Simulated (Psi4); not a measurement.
# MN15/pcseg-2 (sweep point 3) run of CO (carbon monoxide)

Aim: the vertical singlet–triplet gap of CO (carbon monoxide) at MN15/pcseg-2 (sweep point 3), from 2 runs. Input form: a Python script.

Program for the calculation: Psi4 1.11.

**What is known from experiment.**

The most precise values are for electronically excited states of the gas, and each belongs to one isotopologue and one vibrational level. Term energies are counted from the lowest rovibrational level of $X\,^1\Sigma^+$.

For $^{13}\mathrm{C}^{17}\mathrm{O}$, Fourier-transform emission and vacuum-ultraviolet absorption spectra place the $v=0$ levels of $A\,^1\Pi$, $B\,^1\Sigma^+$ and $C\,^1\Sigma^+$ at $64757.7221 \pm 0.0010$, $86917.1236 \pm 0.0014$ and $91918.9416 \pm 0.0017\ \mathrm{cm^{-1}}$, the errors being one standard deviation of the fit only [3]. The absolute accuracy of the $B$ and $C$ energies is no better than $0.04\ \mathrm{cm^{-1}}$. The energy of $A\,^1\Pi$ between potential minima lies roughly $300\ \mathrm{cm^{-1}}$ above its $v=0$ term value, because the zero-point energy falls on excitation.

For $^{12}\mathrm{C}^{16}\mathrm{O}$, absorption and laser data give $A\,^1\Pi$ levels at $67675.9408 \pm 0.0006$ ($v=2$), $69088.368 \pm 0.018$ ($v=3$) and $70465.956 \pm 0.007\ \mathrm{cm^{-1}}$ ($v=4$) [6]. The successive spacings, $1412.43$ and $1377.59\ \mathrm{cm^{-1}}$, test an anharmonic potential curve rather than a harmonic frequency.

All these $A\,^1\Pi$ energies are deperturbed: the mixing with neighbouring states has been removed in a fit. They therefore compare with a calculation of the uncoupled state, not directly with observed lines. The mixing matters, since $I\,^1\Sigma^-$ ($v=3$) lies at $67696.79 \pm 0.03\ \mathrm{cm^{-1}}$ [6], only $21\ \mathrm{cm^{-1}}$ above $A\,^1\Pi$ ($v=2$).

The rotational constants of $^{13}\mathrm{C}^{17}\mathrm{O}$ include $1.493035 \pm 0.000018$ and $1.472586 \pm 0.000016\ \mathrm{cm^{-1}}$ for deperturbed $A\,^1\Pi$ with $v=0$ and $1$, and $1.8132349 \pm 0.0000093$ and $1.8095821 \pm 0.0000082\ \mathrm{cm^{-1}}$ for the $v=0$ levels of $B\,^1\Sigma^+$ and $C\,^1\Sigma^+$ [3]. They are to be compared with calculated $B_v$, using the masses of this isotopologue, and not with $B_e$.

For $d\,^3\Delta$ ($v=4$) in $^{12}\mathrm{C}^{16}\mathrm{O}$, absorption by gas at 900 K gives a spin-orbit constant of $-16.52 \pm 0.01\ \mathrm{cm^{-1}}$ and a spin-spin constant of $1.15 \pm 0.03\ \mathrm{cm^{-1}}$, from a fit that held the $A\,^1\Pi$ term energies and rotational constants at earlier values [1]. Both are effective parameters of that fit.

Higher up, laser photodissociation of $^{13}\mathrm{C}^{16}\mathrm{O}$ in a supersonic beam gives a band head at $107201.3 \pm 1.5\ \mathrm{cm^{-1}}$ for the $(5p\sigma)\,^1\Sigma^+$ state and an $R(0)$ line at $107291.4 \pm 1.5\ \mathrm{cm^{-1}}$ for $(5p\pi)\,^1\Pi$, both with $v'=0$ [5]. Neither is a vertical excitation energy.

The thermochemical values come from reference works and serve as general checks. At 298 K they are a formation enthalpy of $-110.54\ \mathrm{kJ/mol}$ [2], a combustion enthalpy of $-283.0\ \mathrm{kJ}$ per mole of CO [8] and a dissociation enthalpy of $256.9\ \mathrm{kcal/mol}$ [4], which is not a well depth. The standard entropy is $197.6\ \mathrm{J/(mol\,K)}$ [7].

The stretching band at $2090\ \mathrm{cm^{-1}}$ belongs to $\mathrm{C}^{18}\mathrm{O}$ formed in an electron-irradiated $^{13}\mathrm{C}^{18}\mathrm{O}{:}\mathrm{CS_2}$ ice at 7 K [9]. It is an anharmonic fundamental of a molecule in a solid, and so only an approximate guide to the free one.

Sources

[1] "VUV-synchrotron absorption studies of N$_2$ and CO at 900 K" (2015, arXiv:1501.03195)
[2] a printed reference work, on heat capacity and heats of formation for combustion
[3] "Fourier-transform spectroscopy of $^{13}$C$^{17}$O and deperturbation analysis of the A$^1\Pi$ ($\nu$ = 0 - 3) levels" (2022, arXiv:2204.11466)
[4] a printed reference work, on bond dissociation energies of gaseous molecules
[5] "Strong and selective isotope effect in the vacuum ultraviolet photodissociation branching ratios of carbon monoxide" (2019, doi:10.1038/s41467-019-11086-z)
[6] "Spectroscopy and perturbation analysis of the CO A$^1\Pi-$X$^1\Sigma^+$ (2,0), (3,0) and (4,0) bands" (2015, arXiv:1510.02509)
[7] a printed reference work, on thermochemical and physical properties of inorganic compounds
[8] a printed reference work, on standard thermochemical data of inorganic and organic substances
[9] "Ice origins of OCS and chemistry of CS2-bearing ice mantles" (2024, arXiv:2410.07736)

The runs below aren't set against these values.

## Step 1: Starting point

CO has 2 atoms, charge 0, and is taken as a singlet. SMILES: `[C-]#[O+]`. The coordinates come from a PBE0-D4/def2-TZVP relaxation.

Bond lengths: C1–O2 1.123 Å.

## Step 2: A single-point energy at MN15/pcseg-2 (sweep point 3)

co.py

```python
import psi4

psi4.set_memory(1600000000)
psi4.set_num_threads(1)
psi4.set_output_file('output.dat', False)

mol = psi4.geometry("""
0 1
C      0.479900    -0.155100     0.247200
O     -0.479900     0.155100    -0.247200
units angstrom
symmetry c1
""")

psi4.set_options({
    'puream': True,
    'scf_type': 'pk',
    'dft_radial_points': 99,
    'dft_spherical_points': 590,
})

e, wfn = psi4.energy('mn15/pcseg-2', return_wfn=True)
print(f'total energy {e:.8f} hartree = {e * 27.211386:.5f} eV')
```

Command:

```console
$ python co.py
```

output.dat:

```text
[...]
  Running in c1 symmetry.
[...]
  Nuclear repulsion =   22.611783293223233
[...]
  Multiplicity = 1
[...]
  Nalpha       = 7
  Nbeta        = 7
[...]
    Number of basis functions: 60
[...]
   @RKS iter   1:  -113.19237066503008   -5.34159e-01   7.26668e-03 ADIIS/DIIS
[...]
   @RKS iter   7:  -113.25233793104496   -1.86599e-08   2.03132e-07 DIIS
[...]
    Orbital Energies [Eh]
    ---------------------
    Doubly Occupied:
       1A    -18.917249     2A    -10.157712     3A     -1.205303
       4A     -0.623844     5A     -0.528542     6A     -0.528542
       7A     -0.426630
[...]
  @RKS Final Energy:  -113.25233793104496
   => Energetics <=
    Nuclear Repulsion Energy =             22.6117832932232332
    One-Electron Energy =                -198.6047055265164545
    Two-Electron Energy =                  70.6803627860619912
    DFT Exchange-Correlation Energy =      -7.9397784838137255
    Empirical Dispersion Energy =           0.0000000000000000
    VV10 Nonlocal Energy =                  0.0000000000000000
    Total Energy =                       -113.2523379310449627
[...]
 Multipole Moments:
 ------------------------------------------------------------------------------------
     Multipole            Electronic (a.u.)      Nuclear  (a.u.)        Total (a.u.)
 ------------------------------------------------------------------------------------
 L = 1.  Multiply by 2.5417464519 to convert [e a0] to [Debye]
 Dipole X            :         -0.0000000            0.0000000           -0.0000000
 Dipole Y            :          0.0000000            0.0000000            0.0000000
 Dipole Z            :         -0.0125740           -0.0023137           -0.0148877
 Magnitude           :                                                    0.0148877
[...]
```

On the terminal:

```text
total energy -113.25233793 hartree = -3081.75308 eV
```

Run time: 3.6 s. Hardware: 1 thread of AMD EPYC 9R45 (Zen 5), shared host; peak memory 0.7 GiB.

## Step 3: The triplet, same level

job.py

```python
import psi4

psi4.set_memory(1600000000)
psi4.set_num_threads(1)
psi4.set_output_file('output.dat', False)

mol = psi4.geometry("""
0 3
C      0.479900    -0.155100     0.247200
O     -0.479900     0.155100    -0.247200
symmetry c1
""")

options = {'basis': 'pcseg-2', 'reference': 'uks', 'puream': True, 'scf_type': 'pk', 'dft_radial_points': 99, 'dft_spherical_points': 590, 'maxiter': 150}
psi4.set_options(options)

energy_value = psi4.energy("mn15")
print(f'total energy {energy_value:.8f} hartree = {energy_value * 27.211386:.5f} eV')
```

Command:

```console
$ python job.py
```

output.dat:

```text
[...]
  Running in c1 symmetry.
[...]
  Nuclear repulsion =   22.611783293223233
[...]
  Multiplicity = 3
[...]
  Nalpha       = 8
  Nbeta        = 6
[...]
    Number of basis functions: 60
[...]
   @UKS iter   1:  -112.91227732489713   -2.54066e-01   9.51142e-03 DIIS/ADIIS
[...]
   @UKS iter   9:  -113.02404661647728   -8.79568e-08   6.43692e-07 DIIS
[...]
   @S^2 Observed:                2.013567145E+00
[...]
    Orbital Energies [Eh]
    ---------------------
    Alpha Occupied:
       1A    -18.881039     2A    -10.183189     3A     -1.184313
       4A     -0.619741     5A     -0.536459     6A     -0.514226
       7A     -0.508350     8A     -0.188299
    Alpha Virtual:
       9A     -0.025185    10A      0.154149    11A      0.164491
      12A      0.188389    13A      0.206784    14A      0.373593
      15A      0.455777    16A      0.464449    17A      0.600941
      18A      0.738195    19A      0.862559    20A      0.864287
      21A      1.039596    22A      1.047004    23A      1.089175
      24A      1.173596    25A      1.189722    26A      1.454727
[...]
  @UKS Final Energy:  -113.02404661647728
   => Energetics <=
    Nuclear Repulsion Energy =             22.6117832932232332
    One-Electron Energy =                -198.5383865344390983
    Two-Electron Energy =                  70.8583997719460967
    DFT Exchange-Correlation Energy =      -7.9558431472075037
    Empirical Dispersion Energy =           0.0000000000000000
    VV10 Nonlocal Energy =                  0.0000000000000000
    Total Energy =                       -113.0240466164772783
[...]
 Multipole Moments:
 ------------------------------------------------------------------------------------
     Multipole            Electronic (a.u.)      Nuclear  (a.u.)        Total (a.u.)
 ------------------------------------------------------------------------------------
 L = 1.  Multiply by 2.5417464519 to convert [e a0] to [Debye]
 Dipole X            :         -0.0000000            0.0000000           -0.0000000
 Dipole Y            :          0.0000000            0.0000000            0.0000000
 Dipole Z            :          0.5671845           -0.0023137            0.5648708
 Magnitude           :                                                    0.5648708
[...]
```

On the terminal:

```text
total energy -113.02404662 hartree = -3075.54096 eV
```

It took 6 s on 1 thread of AMD EPYC 9R45 (Zen 5), shared host; peak memory 0.71 GiB.

## Step 4: Outcome

At MN15/pcseg-2 (sweep point 3):

| quantity | value |
| --- | --- |
| singlet: total energy | -113.25234 Eh |
| singlet: dipole moment | 0.04 D |
| singlet: HOMO energy | -11.61 eV |
| singlet: LUMO energy | 0.18 eV |
| singlet: HOMO–LUMO gap | 11.79 eV |
| triplet: total energy | -113.02405 Eh |
| triplet: dipole moment | 1.44 D |
| triplet: HOMO energy (highest over α and β) | -5.12 eV |
| triplet: LUMO energy (lowest over α and β) | -5.06 eV |
| triplet: ⟨S²⟩ | 2.014 |
| vertical energy of the triplet above the singlet | 6.212 eV |

In words: At this shape the triplet lies 6.21 eV (143 kcal/mol) above the singlet.
